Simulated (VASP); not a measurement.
# AlP (F-43m) in VASP: single point with HSE06

Aim: the single point of AlP with HSE06.

Program: VASP 6.6.1. These are calculated values, not measurements. Logs are shortened: lines on timing, memory, paths and dates and some standing lists are left out, and cuts for length are marked.

**What was measured.**

A printed reference work, data compilation reports, for a bulk crystal of AlP at 4.2 K: band gap 2.505 eV (indirect).

The results are compared with them further down.

## Step 1: The cell of the first run

The structure is cubic, space group F-43m (No. 216). The conventional cell has a = 5.463 Å, b = 5.463 Å, c = 5.463 Å, α = 90.00°, β = 90.00°, γ = 90.00°. Al (site symmetry -43m) has 4 P at 2.37 Å within 3.1 Å. Within 3.1 Å of P (site symmetry -43m) lie 4 Al at 2.37 Å.

## Step 2: Single point, HSE06

File POSCAR:

```
AlP
1.0
    0.0000000000      2.7317500000      2.7317500000
    2.7317500000      0.0000000000      2.7317500000
    2.7317500000      2.7317500000      0.0000000000
Al P
1 1
Direct
    0.0000000000      0.0000000000      0.0000000000
    0.2500000000      0.2500000000      0.2500000000
```

File INCAR.step1:

```
SYSTEM = AlP
  PREC = Accurate
  ENCUT = 400
  EDIFF = 1E-5
  ISMEAR = 0
  SIGMA = 0.01
  LREAL = .False.
  LASPH = .True.
  NELM = 120
  ALGO = Normal
  ISIF = 2
  LWAVE = .True.
  LCHARG = .False.
  GGA = PE
  NBANDS = 11
  GGA_COMPAT = .False.
  LUSENCCL = .False.
```

File INCAR.step2:

```
SYSTEM = AlP
  PREC = Accurate
  ENCUT = 400
  EDIFF = 1E-6
  ISMEAR = 0
  SIGMA = 0.01
  LREAL = .False.
  LASPH = .True.
  NELM = 120
  ALGO = Normal
  ISIF = 2
  LWAVE = .False.
  LCHARG = .False.
  GGA = PE
  LHFCALC = .True.
  HFSCREEN = 0.2079
  PRECFOCK = Normal
  ISTART = 1
  NBANDS = 11
  GGA_COMPAT = .False.
  LUSENCCL = .False.
```

File KPOINTS:

```
Automatic mesh
0
Gamma
  5 5 5
  0 0 0
```

Potentials or basis: VASP PAW PBE potentials, release 64 (Al, P).

Launch:

```
$ cat potpaw_PBE.64/Al/POTCAR potpaw_PBE.64/P/POTCAR > POTCAR
$ cp INCAR.step1 INCAR
$ mpirun -np 1 vasp_std > vasp.out
$ cp INCAR.step2 INCAR
$ mpirun -np 1 vasp_std > vasp.out
```

OUTCAR:

```text
SYSTEM = AlP
   PREC = Accurate
   ENCUT = 400
   EDIFF = 1E-6
   ISMEAR = 0
   LREAL = .False.
   LASPH = .True.
   NELM = 120
   ISIF = 2
   GGA = PE
   LHFCALC = .True.
   HFSCREEN = 0.2079
   PRECFOCK = Normal
   ISTART = 1

 ion  position               nearest neighbor table
   1  0.000  0.000  0.000-   2 2.37   2 2.37   2 2.37   2 2.37
   2  0.250  0.250  0.250-   1 2.37   1 2.37   1 2.37   1 2.37

  LATTYP: Found a face centered cubic cell.
 ALAT       =     5.4635000000

  Lattice vectors:

 A1 = (   0.0000000000,   2.7317500000,   2.7317500000)
 A2 = (   2.7317500000,   0.0000000000,   2.7317500000)
 A3 = (   2.7317500000,   2.7317500000,   0.0000000000)

Analysis of symmetry for initial positions (statically):
=====================================================================
 Subroutine PRICEL returns:
 Original cell was already a primitive cell.

 Routine SETGRP: Setting up the symmetry group for a
 face centered cubic supercell.

 Subroutine GETGRP returns: Found 24 space group operations
 (whereof 24 operations were pure point group operations)
 out of a pool of 48 trial point group operations.

The static configuration has the point symmetry T_d .

Analysis of symmetry for dynamics (positions and initial velocities):
=====================================================================
 Subroutine PRICEL returns:
 Original cell was already a primitive cell.

 Routine SETGRP: Setting up the symmetry group for a
 face centered cubic supercell.

 Subroutine GETGRP returns: Found 24 space group operations
 (whereof 24 operations were pure point group operations)
 out of a pool of 48 trial point group operations.

The dynamic configuration has the point symmetry T_d .

 Subroutine INISYM returns: Found 24 space group operations
 (whereof 24 operations are pure point group operations),
 and found     1 'primitive' translations

----------------------------------------------------------------------------------------

                                     Primitive cell

  volume of cell :      40.7711

  direct lattice vectors                    reciprocal lattice vectors
     0.000000000  2.731750000  2.731750000    -0.183032854  0.183032854  0.183032854
     2.731750000  0.000000000  2.731750000     0.183032854 -0.183032854  0.183032854
     2.731750000  2.731750000  0.000000000     0.183032854  0.183032854 -0.183032854

  length of vectors
     3.863277899  3.863277899  3.863277899     0.317022203  0.317022203  0.317022203

  position of ions in fractional coordinates (direct lattice)
     0.000000000  0.000000000  0.000000000
     0.250000000  0.250000000  0.250000000

  ion indices of the primitive-cell ions
   primitive index   ion index
                 1           1
                 2           2

----------------------------------------------------------------------------------------

 KPOINTS: Automatic mesh

Automatic generation of k-mesh.
 Grid dimensions read from file:
 generate k-points for:    5    5    5

 Generating k-lattice:

  Cartesian coordinates                     Fractional coordinates (reciprocal lattice)
    -0.036606571  0.036606571  0.036606571     0.200000000  0.000000000  0.000000000
     0.036606571 -0.036606571  0.036606571     0.000000000  0.200000000  0.000000000
     0.036606571  0.036606571 -0.036606571     0.000000000  0.000000000  0.200000000

  Length of vectors
     0.063404441  0.063404441  0.063404441

  Shift w.r.t. Gamma in fractional coordinates (k-lattice)
     0.000000000  0.000000000  0.000000000

 Subroutine IBZKPT returns following result:
 ===========================================

 Found     10 irreducible k-points:

 Following reciprocal coordinates:
            Coordinates               Weight
  0.000000  0.000000  0.000000      1.000000
  0.200000  0.000000  0.000000      8.000000
  0.400000  0.000000  0.000000      8.000000
  0.200000  0.200000  0.000000      6.000000
  0.400000  0.200000  0.000000     24.000000
 -0.400000  0.200000  0.000000     24.000000
 -0.200000  0.200000  0.000000     12.000000
  0.400000  0.400000  0.000000      6.000000
 -0.400000  0.400000  0.000000     12.000000
 -0.400000  0.400000  0.200000     24.000000
   k-points           NKPTS =     10   k-points in BZ     NKDIM =    125   number of bands    NBANDS=     11
   number of dos      NEDOS =    301   number of ions     NIONS =      2
   total plane-waves  NPLWV =  21952
   dimension x,y,z NGX =    28 NGY =   28 NGZ =   28
   dimension x,y,z NGXF=    56 NGYF=   56 NGZF=   56
   ions per type =               1   1
   NGX,Y,Z   is equivalent  to a cutoff of  12.05, 12.05, 12.05 a.u.
   NGXF,Y,Z  is equivalent  to a cutoff of  24.10, 24.10, 24.10 a.u.
 SYSTEM =  AlP
   PREC   = accura    normal or accurate (medium, high low for compatibility)
   ISTART =      1    job   : 0-new  1-cont  2-samecut
   ICHARG =      0    charge: 1-file 2-atom 10-const
   ISPIN  =      1    spin polarized calculation?
   LNONCOLLINEAR =      F non collinear calculations
   LSORBIT =      F    spin-orbit coupling
   LASPH  =      T    aspherical Exc in radial PAW
   ENCUT  =  400.0 eV  29.40 Ry    5.42 a.u.   6.30  6.30  6.30*2*pi/ulx,y,z
   NELM   =    120;   NELMIN=  2; NELMDL=  0     # of ELM steps
   EDIFF  = 0.1E-05   stopping-criterion for ELM
   LREAL  =      F    real-space projection
   EDIFFG = 0.1E-04   stopping-criterion for IOM
   NSW    =      0    number of steps for IOM
   IBRION =     -1    ionic relax: 0-MD 1-quasi-New 2-CG
   NFREE  =      0    steps in history (QN), initial steepest desc. (CG)
   ISIF   =      2    stress and relaxation
   ISYM   =      3    0-nonsym 1-usesym 2-fastsym
   POTIM  = 0.5000    time-step for ionic-motion
   TEBEG  =    0.0;   TEEND  =   0.0 temperature during run
   PSTRESS=    0.0 pullay stress
   NELECT =       8.0000    total number of electrons
   NUPDOWN=      -1.0000    fix difference up-down
   EMIN   =  10.00;   EMAX   =-10.00  energy-range for DOS
   EFERMI =   0.00;   METHOD = LEGACY
   ISMEAR =     0;   SIGMA  =   0.01  broadening in eV -4-tet -1-fermi 0-gaus
   EFERMI_NEDOS =   21; number of points for ismear=-14 and -15
   IALGO  =     38    algorithm
   IMIX   =      1    mixing-type and parameters
     AMIX     =   0.40;   BMIX     =  1.00
     AMIX_MAG =   1.60;   BMIX_MAG =  1.00
  volume/ion in A,a.u.               =      20.39       137.57
  Fermi-wavevector in a.u.,A,eV,Ry     =   0.951307  1.797709 12.313060  0.904984
  Thomas-Fermi vector in A             =   2.079765
   LORBIT       =      0    0 simple, 1 ext, 2 COOP (PROOUT), +10 PAW based schemes
   GGA     = PE    functional components
   LHFCALC =     T    Hartree Fock is set to
   PRECFOCK=normal    Normal, Fast or Accurate (Low or Medium for compatibility)
   ENCUT4O =  -1.0   cutoff for four orbital integrals eV
   NKREDX  =     1    reduce k-point grid by
   NKREDY  =     1    reduce k-point grid by
   NKREDZ  =     1    reduce k-point grid by
   AEXX    =    0.2500 exact exchange contribution
   HFSCREEN=    0.2079 screening length (either q_TF or 0.3 A-1)
   HFSCREENC=   0.2079 screening length for correlation (either q_TF or 0.3 A-1)
   ENCUTFOCK=  -1.0 apply spherical cutoff to Coloumb kernel
   IVDW    =     0    specifies the selected vdW correction
   LEPSILON=     F    determine dielectric tensor
   LRPA    =     F    only Hartree local field effects (RPA)
 non-spin polarized calculation
 Gauss-broadening in eV      SIGMA  =   0.01
  energy-cutoff  :      400.00
  volume of cell :       40.77
 maximum number of plane-waves:       750
 NGX is ok and might be reduce to    28
  NGX = 20; NGY = 20; NGZ = 20

 number of electron       8.0000000 magnetization

 Free energy of the ion-electron system (eV)
  ---------------------------------------------------
  ext. energy  EPLUGINS =         0.00000000
  ---------------------------------------------------
  free energy    TOTEN  =       -11.98167455 eV

  energy without entropy =      -11.98167455  energy(sigma->0) =      -11.98167455

 E-fermi :   4.2036     XC(G=0):  -7.6746

 val. band max:        4.0907411321   @ k =   0.0000   0.0000   0.0000
 cond. band min:       6.6278187750   @ k =   0.4000   0.4000   0.0000
 fundamental gap:      2.5370776429
 Fermi energy:         4.2036421773

 k-point     1 :       0.0000    0.0000    0.0000
  band No.  band energies     occupation
      1      -8.6667      2.00000
      2       4.0907      2.00000
      3       4.0907      2.00000
      4       4.0907      2.00000
      5       8.3064      0.00000
      6       9.5795      0.00000
      7       9.5795      0.00000
      8       9.5795      0.00000
      9      14.1072      0.00000
     10      14.1072      0.00000
     11      15.4473      0.00000

 k-point     2 :       0.2000    0.0000    0.0000
  band No.  band energies     occupation
      1      -8.1898      2.00000
      2       1.4996      2.00000
      3       3.7404      2.00000
      4       3.7404      2.00000
      5       8.4885      0.00000
      6      10.1494      0.00000
      7      10.1494      0.00000
      8      11.2893      0.00000
      9      13.3660      0.00000
     10      13.3660      0.00000
     11      15.8126      0.00000

 k-point     3 :       0.4000    0.0000    0.0000
  band No.  band energies     occupation
      1      -7.0853      2.00000
      2      -1.4740      2.00000
      3       3.3106      2.00000
      4       3.3106      2.00000
      5       7.8321      0.00000
      6       9.9456      0.00000
      7       9.9456      0.00000
      8      13.3731      0.00000
      9      15.4546      0.00000
     10      15.4546      0.00000
     11      16.2064      0.00000

 k-point     4 :       0.2000    0.2000    0.0000
  band No.  band energies     occupation
      1      -8.0277      2.00000
      2       1.7549      2.00000
      3       3.0385      2.00000
      4       3.0385      2.00000
      5       8.2096      0.00000
      6       9.6144      0.00000
      7      11.4751      0.00000
      8      11.4751      0.00000
      9      12.4222      0.00000
     10      14.9057      0.00000
     11      18.0189      0.00000

 k-point     5 :       0.4000    0.2000    0.0000
  band No.  band energies     occupation
      1      -7.0871      2.00000
      2      -0.5819      2.00000
      3       2.0941      2.00000
      4       2.5840      2.00000
      5       8.0166      0.00000
      6      10.0123      0.00000
      7      11.2741      0.00000
      8      11.8728      0.00000
      9      15.6454      0.00000
     10      16.5905      0.00000
     11      17.6635      0.00000

 k-point     6 :      -0.4000    0.2000    0.0000
  band No.  band energies     occupation
      1      -6.5394      2.00000
      2      -1.5908      2.00000
      3       1.2993      2.00000
      4       2.8352      2.00000
      5       8.2717      0.00000
      6      10.5207      0.00000
      7      11.2226      0.00000
      8      13.3080      0.00000
      9      14.9289      0.00000
     10      15.1949      0.00000
     11      17.8705      0.00000

 k-point     7 :      -0.2000    0.2000    0.0000
  band No.  band energies     occupation
      1      -7.4714      2.00000
      2       0.1071      2.00000
      3       1.7909      2.00000
      4       3.5526      2.00000
      5       9.2561      0.00000
      6      10.4175      0.00000
      7      10.7395      0.00000
      8      11.3594      0.00000
      9      12.3647      0.00000
     10      16.4964      0.00000
     11      18.0428      0.00000

 k-point     8 :       0.4000    0.4000    0.0000
  band No.  band energies     occupation
      1      -6.4904      2.00000
      2      -1.1623      2.00000
      3       1.9281      2.00000
      4       1.9281      2.00000
      5       6.6278      0.00000
      6       7.5934      0.00000
      7      14.9985      0.00000
      8      14.9985      0.00000
      9      16.3673      0.00000
     10      17.2158      0.00000
     11      19.1541      0.00000

 k-point     9 :      -0.4000    0.4000    0.0000
  band No.  band energies     occupation
      1      -6.0683      2.00000
      2      -1.5406      2.00000
      3       0.6302      2.00000
      4       2.0430      2.00000
      5       7.0632      0.00000
      6       9.2472      0.00000
      7      14.3761      0.00000
      8      14.6931      0.00000
      9      15.1681      0.00000
     10      15.7305      0.00000
     11      20.1960      0.00000

 k-point    10 :      -0.4000    0.4000    0.2000
  band No.  band energies     occupation
      1      -6.2846      2.00000
      2      -1.2109      2.00000
      3       0.7164      2.00000
      4       1.7347      2.00000
      5       8.9231      0.00000
      6      10.1706      0.00000
      7      10.7903      0.00000
      8      13.9243      0.00000
      9      14.9886      0.00000
     10      16.6471      0.00000
     11      19.7144      0.00000

------------------------ aborting loop because EDIFF is reached ----------------------------------------

  FORCE on cell =-STRESS in cart. coord.  units (eV):
  Direction    XX          YY          ZZ          XY          YZ          ZX
  --------------------------------------------------------------------------------------
  -------------------------------------------------------------------------------------
  Total        0.1214723      0.1214723      0.1214723      0.0000000      0.0000000      0.0000000
  in kB        4.7734803      4.7734803      4.7734803      0.0000000      0.0000000      0.0000000
  external PRESSURE =       4.7734803 kB  Pullay stress =       0.0000000 kB

 VOLUME and BASIS-vectors are now :
 -----------------------------------------------------------------------------
  energy-cutoff  :      400.00
  volume of cell :       40.77
      direct lattice vectors                 reciprocal lattice vectors
     0.000000000  2.731750000  2.731750000    -0.183032854  0.183032854  0.183032854
     2.731750000  0.000000000  2.731750000     0.183032854 -0.183032854  0.183032854
     2.731750000  2.731750000  0.000000000     0.183032854  0.183032854 -0.183032854

 POSITION                                       TOTAL-FORCE (eV/Angst)
 -----------------------------------------------------------------------------------
      0.00000      0.00000      0.00000        -0.000000     -0.000000     -0.000000
      1.36587      1.36587      1.36587         0.000000      0.000000      0.000000
 -----------------------------------------------------------------------------------
    total drift:                               -0.000015      0.000006     -0.000006

  FREE ENERGIE OF THE ION-ELECTRON SYSTEM (eV)
  ---------------------------------------------------
  free  energy   TOTEN  =       -11.9816745465 eV

  energy  without entropy=      -11.9816745465  energy(sigma->0) =      -11.98167455
```

Run time: 9.1 min. Hardware: 1 × NVIDIA H100 80GB with 1 thread of AMD EPYC 7R13 (Zen 3), shared host; peak memory 1.2 GiB.

Results:

| Item | Value |
| --- | --- |
| Free energy | -11.9817 eV |
| Pressure | 0.5 GPa |
| Band gap on the k mesh | 2.54 eV (least direct gap 4.22 eV) |

Levels at points of the mesh, in eV from the valence-band top:
| k point | band 1 | band 2 | band 3 | band 4 | band 5 | band 6 | band 7 | band 8 | band 9 |
| --- | --- | --- | --- | --- | --- | --- | --- | --- | --- |
| (0.00, 0.00, 0.00) | -12.76 | 0.00 | 0.00 | 0.00 | 4.22 | 5.49 | 5.49 | 5.49 | 10.02 |

Caveat: the PAW data sets were made with another functional, which shifts forces and pressure a little; an odd mesh through Γ misses points on the zone boundary, where band edges can lie.

## Step 3: How close it comes

Step 2. Against the measured gap of AlP, 2.505 eV (indirect; 4.2 K; a printed reference work, data compilation), the calculated 2.54 eV is off by +0.03 eV. The value is that of HSE06 on a finite k mesh, which can miss the band edges, without temperature or zero-point motion.
